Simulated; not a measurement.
# CH2O: harmonic frequencies at the relaxed geometry from a Python script

Aim: harmonic frequencies at the relaxed geometry, for CH2O, run from a script.

All numbers are computed with an electronic-structure code through its Python package. Level of theory: Hartree-Fock/def2-SVP.

## (1) The system

Bond lengths: C1–O2 1.225 Å, C1–H3 1.102 Å, C1–H4 1.102 Å. Angles: O2–C1–H3 122.2°, O2–C1–H4 122.2°, H3–C1–H4 115.5°.

The script holds or builds the structure itself.

## (2) The code

File ch2o_freq.py:

```python
"""Harmonic frequencies of CH2O at its relaxed geometry."""

import itertools

import dft as az
from ase import Atoms
from ase.data import atomic_numbers, covalent_radii
from ase.thermochemistry import IdealGasThermo
import numpy as np

atoms = Atoms(["C", "O", "H", "H"], positions=[
    (-0.0121, 0.0022, 0.0),
    (1.1926, -0.2176, -0.0042),
    (-0.7575, -0.809, 0.0012),
    (-0.4229, 1.0245, 0.003),
])
geometry = az.Crystal.molecule_from_ase(atoms)

calc = (
    geometry.calculation()
    .basis(gaussian="def2-SVP")
    .functional("HF")
)
symbols = [site.symbol for site in geometry.cartesian_sites]
start = np.array([site.position_ang for site in geometry.cartesian_sites], dtype=float)
report = calc.relax(force_tolerance=0.003).run(threads=1, backend="cpu").report
end = np.array(report["positions_ang"])

# pairs closer than 1.2 times the sum of covalent radii, before or after
radius = [covalent_radii[atomic_numbers[s]] for s in symbols]
span = lambda where, i, j: np.linalg.norm(where[i] - where[j])
bonded = [(i, j) for i, j in itertools.combinations(range(len(symbols)), 2) if min(span(start, i, j), span(end, i, j)) < 1.2 * (radius[i] + radius[j])]
print("pair        before    after (A)")
for i, j in bonded:
    print(f"{symbols[i]}{i}-{symbols[j]}{j}".ljust(10), f"{span(start, i, j):8.4f} {span(end, i, j):8.4f}")

# frequencies need a stationary point, so they are taken at the relaxed geometry
minimum = az.Crystal.molecule()
for symbol, place in zip(symbols, end):
    minimum = minimum.atom(symbol, place.tolist())
vibrating = (
    minimum.calculation()
    .basis(gaussian="def2-SVP")
    .functional("HF")
    .phonons(temperatures=(298.15, 498.15, 100))
)
vib = vibrating.run(threads=1, backend="cpu").report["vibrations"]
sums = vib["harmonic_sums"]
modes = [m["omega_inv_cm"] for m in sums["modes_at_gamma"] if m["rigid_motion"] == "no"]
for number, w in enumerate(modes, start=1):
    print(f"mode {number:2d} {w:9.1f} 1/cm {w / 8065.544 * 1000:8.2f} meV")
print("imaginary modes:", sum(w < 0 for w in modes), " zero-point energy:", round(sums["zero_point_energy_ev"], 4), "eV")
# rigid rotor and ideal gas, symmetry number taken as one
gas = IdealGasThermo(vib_energies=[w / 8065.544 for w in modes if w > 0], geometry="linear" if len(modes) == 3 * len(symbols) - 5 else "nonlinear",
                     atoms=Atoms(symbols, positions=end), symmetrynumber=1, spin=0.0)
print(f"H(298 K) - E = {gas.get_enthalpy(298.15, verbose=False):.4f} eV")
print(f"S(298 K, 1 bar) = {96485.33 * gas.get_entropy(298.15, 1e5, verbose=False):.1f} J/(mol K) with symmetry number 1")

# all hydrogen replaced by deuterium
heavier = vibrating.phonons(masses={"H": 2.014102}).run(threads=1, backend="cpu").report["vibrations"]["harmonic_sums"]
print("deuterated (1/cm):", " ".join(f"{m['omega_inv_cm']:.0f}" for m in heavier["modes_at_gamma"] if m["rigid_motion"] == "no"))
print("zero-point energy falls by", round(sums["zero_point_energy_ev"] - heavier["zero_point_energy_ev"], 4), "eV")
```

## (3) Running it

Command:

```console
python ch2o_freq.py
```

Q: Predict the main results. Wanted: highest frequency; imaginary modes; zero-point energy.

As calculated:

```
         quantity      value
    runs compared          3
highest frequency  3196 cm⁻¹
  imaginary modes          0
zero-point energy   0.788 eV
```

**Reading.** The relaxed geometry gives a rotational constant A of 288980 MHz for the commonest isotopes; measured is 281971 MHz (a printed reference work, monograph, original work of 1980), a miss of +2.5 %. Ground-state constants hold zero-point motion. Run 1: After 4 moves the largest shift is 0.034 Å, of atom 2 (O). All frequencies are real, so the geometry is a minimum. The values are harmonic; measured fundamentals also hold anharmonic shifts, mostly downward for stretches. The frequencies are harmonic and unscaled, in a modest basis. The result belongs to the one conformer reached from this start, and soft torsions count as harmonic oscillators. The entropy takes a symmetry number of 1; a symmetric molecule's is lower by R ln(sigma).

**Sources of the measured values.**

Formaldehyde is a planar molecule in its electronic ground state, X̃ ¹A₁. The ground-state rotational constants from earlier work, based on microwave frequencies and combination differences, are A″ = 281970.572 ± 0.024 MHz, B″ = 38836.0455 ± 0.0013 MHz and C″ = 34002.2034 ± 0.0012 MHz, as quoted in [1]. A fit to the Doppler-limited ultraviolet 2₀¹4₀³ band of the vapour at 293 K and 50 Pa gives 281970.85 ± 0.27, 38836.53 ± 0.27 and 34002.67 ± 0.16 MHz [1]. The two sets differ by less than 0.5 MHz, though for C″ this is about three times the fit uncertainty; the earlier set is the more precise. All these constants include zero-point motion. Those of the equilibrium structure are higher, by roughly 1 % for A and less for B and C.

The near-ultraviolet absorption leads to the Ã ¹A₂ state, which is pyramidal at equilibrium. Laser absorption at 293 K places the origin of the 2₀¹4₀³ band at 30340.08 cm⁻¹ and that of the 2₀²4₀¹ band at 919120592 ± 48 MHz, where the uncertainty is that of the fit only and the absolute accuracy is about 600 MHz [1]. Both upper levels carry quanta of C=O stretching and out-of-plane bending, so neither origin is a vertical or a 0–0 excitation energy. The upper-state constants A′, B′ and C′ are 246402.8 ± 4.0, 33158.0 ± 1.9 and 30268.8 ± 2.3 MHz for the level 2¹4³, and 259111.6 ± 4.3, 32952.3 ± 3.3 and 29764.4 ± 3.9 MHz for 2²4¹ [1]. Data at the high-wavenumber end were excluded from the 2₀¹4₀³ fit because line positions there were strongly perturbed [1].

Dual-comb spectroscopy of the vapour, at a resolution of 50 GHz, identified individual rovibronic transitions at 873.8, 874.6 and 875.4 THz (each ± 0.1 THz) in the 4₀³ band, and at 884.5 ± 0.2, 885.3 ± 0.2 and 886.2 ± 0.1 THz in the 2₀¹4₀¹ band [2]. These are not band maxima.

Photoionization of the gas, made by pyrolysis of paraformaldehyde, gives an appearance energy of 10.88 ± 0.04 eV for H₂CO⁺, from a linear extrapolation at threshold [3]. The source finds it in excellent agreement with the literature ionization energy [3].

The vibrational frequencies come from molecules in cold solids. In an argon matrix at 11 K, formaldehyde from irradiated methanol ice has its C=O stretch at 1742.1 cm⁻¹ and its CH₂ scissoring mode at 1499.1 cm⁻¹ [5]. Formaldehyde ice at 15 K absorbs near 1727 cm⁻¹ and at 1499 and 1253 cm⁻¹ [4]; the last band is probably the CH₂ rock. Formaldehyde formed from OCS and hydrogen atoms on amorphous water ice at 10 K has bands at 1720 and 1500 cm⁻¹ [6]. The C=O stretch is thus 15 to 22 cm⁻¹ lower in the ices than in argon, presumably through stronger intermolecular interactions, while the scissoring mode hardly moves. For the C=O stretch, the argon value is the closest of these to the free molecule. Harmonic frequencies for both modes lie higher than the observed fundamentals, by roughly 30 cm⁻¹, because of anharmonicity.

Sources

[1] "Spectroscopy of formaldehyde in the 30140-30790cm^-1 range" (2008, arXiv:0804.0207)
[2] "Broadband near-ultraviolet dual comb spectroscopy" (2023, arXiv:2312.07038)
[3] "Experimental Characterization of the Isomer-Selective Generation of the Astrochemically Relevant Hydroxymethylene Radical Cation (HCOH•+/DCOH•+)" (2024, doi:10.1021/acs.jpclett.4c02374)
[4] "H-atom addition and abstraction reactions in mixed CO, H2CO and CH3OH ices: an extended view on complex organic molecule formation" (2016, arXiv:1606.01049)
[5] "VIZSLA -- Versatile Ice Zigzag Sublimation Setup for Laboratory Astrochemistry" (2021, arXiv:2107.00445)
[6] "Successive H-atom addition to solid OCS on compact amorphous solid water" (2021, arXiv:2109.02296)

A printed reference work, monograph, original work of 1980 reports, for the gas of CH2O: rotational constant 281971 MHz.

Timing: 4 timed runs behind this (inputs of 4 atoms) took 1.4 to 5.9 s of wall time each, on one thread of Arm Neoverse V1. The hosts were shared with other jobs. The program was a development build.
